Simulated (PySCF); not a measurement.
# S2 (sulfur dimer): UCAM-B3LYP/cc-pVTZ

Aim: the vertical ionisation energy of S2 (sulfur dimer) at UCAM-B3LYP/cc-pVTZ, from 2 runs. Input form: a Python script.

The results are computed with PySCF 2.14.0.

10 further runs of the same task are left out: 1 that didn't finish, 9 set aside as unsound or not needed. Runs told in other sessions of the task aren't counted.

**Experimental background.**

Reference works put the equilibrium bond length of gaseous S₂ at 1.889 Å [7] and, rounded, 1.89 Å [8]. The harmonic stretching constant is 725.68 cm⁻¹ for ³²S₂ [7], with 725.6 cm⁻¹ also tabulated [8]; both are harmonic constants, not observed fundamentals. For dissociation into two sulfur atoms, compilations give 102.6 kcal/mol at 298 K [4], a figure that recurs as the S–S bond energy [5], and a D₀ of 4.38 eV [6]. D₀ is counted from the lowest vibrational level to ground-state atoms. A well depth calculated without spin-orbit coupling should therefore exceed it by about 0.09 eV, half from zero-point energy and half from the spin-orbit splitting of the atoms. The compiled enthalpy of formation of the gas is 30.80 ± 0.2 kcal/mol at 0 K [1] and 31.02 kcal/mol at 298.15 K, the latter relative to rhombic sulfur [2]; a third table has 129.03 kJ/mol [3], which falls between them. These enthalpies involve the solid element as well as the molecule, so the dissociation energy is the more direct comparison for a molecular calculation.

The first ionisation energy is compiled as 9.36 eV [9] and 9.4 eV [8], while a photoelectron value of 9.38 eV is quoted from earlier work [10]. The compiled electron affinity is 1.66 eV [11]. Double ionisation was measured by electron-ion coincidence spectroscopy on an effusive vapour from heated HgS, with ion selection used to exclude mercury contamination [10]. Spectra taken at photon energies of 40.81 and 90 eV were very similar and place vertical double ionisation at 27.3 ± 0.8 eV, leading to the ¹Σg⁺ state formed by removing the two outermost πg electrons [10]. By comparison with calculations, the next two dication states were assigned as 1 ³Σu⁺, a weak shoulder with an energy of 28.8 ± 0.8 eV, and 1 ³Δu, a stronger peak near 30.0 ± 0.8 eV [10]. In the charge-separated channel, which yields S⁺ + S⁺, the most prominent feature lies at 30.9 ± 0.8 eV and was identified as 1 ³Πg [10]. The error ranges of neighbouring dication states overlap.

Sources

[1] a printed reference work, on enthalpies of formation of small gas molecules
[2] a printed reference work, on heats and free energies of formation of compounds
[3] a printed reference work, on thermochemical and exergy tables of inorganic chemicals
[4] a printed reference work, on bond dissociation energies of gaseous molecules
[5] a printed reference work, on lone pairs, electronegativity and diatomic bond energies
[6] a printed reference work, on spectroscopic constants of diatomic molecules
[7] a printed reference work, on spectroscopic constants of diatomic molecules
[8] a printed reference work, on atomic polarizabilities and spectroscopic constants of diatomic molecules
[9] a printed reference work, on ionic radii, ionisation potentials and electron affinities
[10] "An experimental and theoretical characterization of the electronic structure of doubly ionised disulfur" (2022, doi:10.1038/s41598-022-16327-8)
[11] a printed reference work, on molecular dipole moments, polarizabilities and electron affinities

This is context; the session makes no direct comparison.

**1. The system as given**

S2: 2 atoms, total charge 0, spin state triplet. As SMILES, `S=S`. Geometry: the measured bond length.

Bond lengths: S1–S2 1.889 Å.

**2. A single-point energy at UCAM-B3LYP/cc-pVTZ**

The input, input.xyz:

```xyz
2

S      0.000000     0.000000     0.000000
S      0.000000     0.000000     1.889200
```

The input, input.py:

```python
from pyscf import gto, dft

mol = gto.M(
    atom='input.xyz',
    verbose=4,
    spin=2,
    max_memory=1860,
    charge=0,
    basis='cc-pvtz',
)

mf = dft.UKS(mol)
mf.xc = 'cam-b3lyp'
mf.grids.level = 5
mf.conv_tol = 1e-10
mf.kernel()
if not mf.converged:
    mf = mf.newton().run(mf.mo_coeff, mf.mo_occ)

etot = mf.e_tot
print('Final energy', etot)
```

Command:

```bash
OMP_NUM_THREADS=1 python input.py
```

Log:

```text
PySCF version 2.14.0

[INPUT] num. atoms = 2
[INPUT] num. electrons = 32
[INPUT] charge = 0
[INPUT] spin (= nelec alpha-beta = 2S) = 2
[INPUT] symmetry False subgroup None
[INPUT] Mole.unit = angstrom
[INPUT] Symbol           X                Y                Z      unit          X                Y                Z       unit  Magmom
[INPUT]  1 S      0.000000000000   0.000000000000   0.000000000000 AA    0.000000000000   0.000000000000   0.000000000000 Bohr   0.0
[INPUT]  2 S      0.000000000000   0.000000000000   1.889200000000 AA    0.000000000000   0.000000000000   3.570070594528 Bohr   0.0

nuclear repulsion = 71.7072655068389
number of shells = 18
number of NR pGTOs = 118
number of NR cGTOs = 68
basis = cc-pvtz
ecp = {}

******** <class 'pyscf.dft.uks.UKS'> ********
method = UKS
initial guess = minao
damping factor = 0
level_shift factor = 0
DIIS = <class 'pyscf.scf.diis.CDIIS'>
diis_start_cycle = 1
diis_space = 8
diis_damp = 0
SCF conv_tol = 1e-10
SCF conv_tol_grad = None
SCF max_cycles = 50
direct_scf = True
direct_scf_tol = 1e-13
number electrons alpha = 17  beta = 15
XC library pyscf.dft.libxc version 7.0.0
    S. Lehtola, C. Steigemann, M. J.T. Oliveira, and M. A.L. Marques.,  SoftwareX 7, 1–5 (2018)
XC functionals = cam-b3lyp
    T. Yanai, D. P. Tew, and N. C. Handy.,  Chem. Phys. Lett. 393, 51 (2004)
radial grids:
    Treutler-Ahlrichs [JCP 102, 346 (1995); DOI:10.1063/1.469408] (M4) radial grids

becke partition: Becke, JCP 88, 2547 (1988); DOI:10.1063/1.454033
pruning grids: <function nwchem_prune>
grids dens level: 5
symmetrized grids: False
atomic radii adjust function: <function treutler_atomic_radii_adjust>
small_rho_cutoff = 0
Set gradient conv threshold to 1e-05
tot grids = 86096
init E= -796.525209389371
[... the frontier-level lines of each cycle are left out ...]


cycle= 1 E= -796.415523271429  delta_E= 0.11  |g|= 0.0893  |ddm|= 1.05
cycle= 2 E= -796.420836152351  delta_E= -0.00531  |g|= 0.046  |ddm|= 0.111
cycle= 3 E= -796.422002018909  delta_E= -0.00117  |g|= 0.013  |ddm|= 0.0369
cycle= 4 E= -796.422176077911  delta_E= -0.000174  |g|= 0.00198  |ddm|= 0.0166
cycle= 5 E= -796.42218053314  delta_E= -4.46e-06  |g|= 0.000439  |ddm|= 0.00255
cycle= 6 E= -796.422180701638  delta_E= -1.68e-07  |g|= 7.81e-05  |ddm|= 0.000471
cycle= 7 E= -796.422180708002  delta_E= -6.36e-09  |g|= 1.61e-05  |ddm|= 0.000113
cycle= 8 E= -796.422180708325  delta_E= -3.22e-10  |g|= 2.66e-06  |ddm|= 2.91e-05
cycle= 9 E= -796.422180708334  delta_E= -9.78e-12  |g|= 4.77e-07  |ddm|= 5.3e-06
Extra cycle  E= -796.422180708335  delta_E= -1.02e-12  |g|= 1.85e-07  |ddm|= 6.4e-07
converged SCF energy = -796.422180708335  <S^2> = 2.0124215  2S+1 = 3.0082696
Final energy -796.4221807083353
```

Run time: 11 s. Hardware: 1 thread of Arm Neoverse V1, shared host; peak memory 0.32 GiB.

**3. The doublet cation at the same level**

The input, calc.py:

```python
from pyscf import gto, dft

mol = gto.M(
    atom=[
    ('S', (0.000000, 0.000000, 0.000000)),
    ('S', (0.000000, 0.000000, 1.889200)),
],
    basis='cc-pvtz',
    spin=1,
    max_memory=1860,
    verbose=3,
    charge=1,
)

calc0 = dft.UKS(mol, xc='cam-b3lyp')
calc0.conv_tol = 1e-10
calc0.grids.level = 5
calc0.kernel()
if not calc0.converged:
    calc0 = calc0.newton().run(calc0.mo_coeff, calc0.mo_occ)

e_tot = calc0.e_tot
print('Final energy', e_tot)
```

Command:

```bash
OMP_NUM_THREADS=1 python calc.py
```

Log:

```text
WARN: HOMO -0.213977104925237 >= LUMO -0.213977104925235

converged SCF energy = -796.0646422463  <S^2> = 0.75658029  2S+1 = 2.0065695
Final energy -796.0646422462995
```

It took 11 s on 1 thread of Arm Neoverse V1, shared host; peak memory 0.32 GiB.

**4. What came out**

At UCAM-B3LYP/cc-pVTZ:

| quantity | value |
| --- | --- |
| triplet S2: total energy | -796.42218 Eh |
| triplet S2: dipole moment | 0.00 D |
| triplet S2: HOMO energy (highest over α and β) | -8.35 eV |
| triplet S2: LUMO energy (lowest over α and β) | -2.43 eV |
| triplet S2: ⟨S²⟩ | 2.012 |
| doublet cation: total energy | -796.06464 Eh |
| doublet cation: HOMO energy (highest over α and β) | -15.96 eV |
| doublet cation: LUMO energy (lowest over α and β) | -11.11 eV |
| doublet cation: ⟨S²⟩ | 0.757 |
| vertical ionisation energy (to the doublet cation) | 9.729 eV |

What this shows: Removing an electron at fixed nuclei costs 9.73 eV (939 kJ/mol).
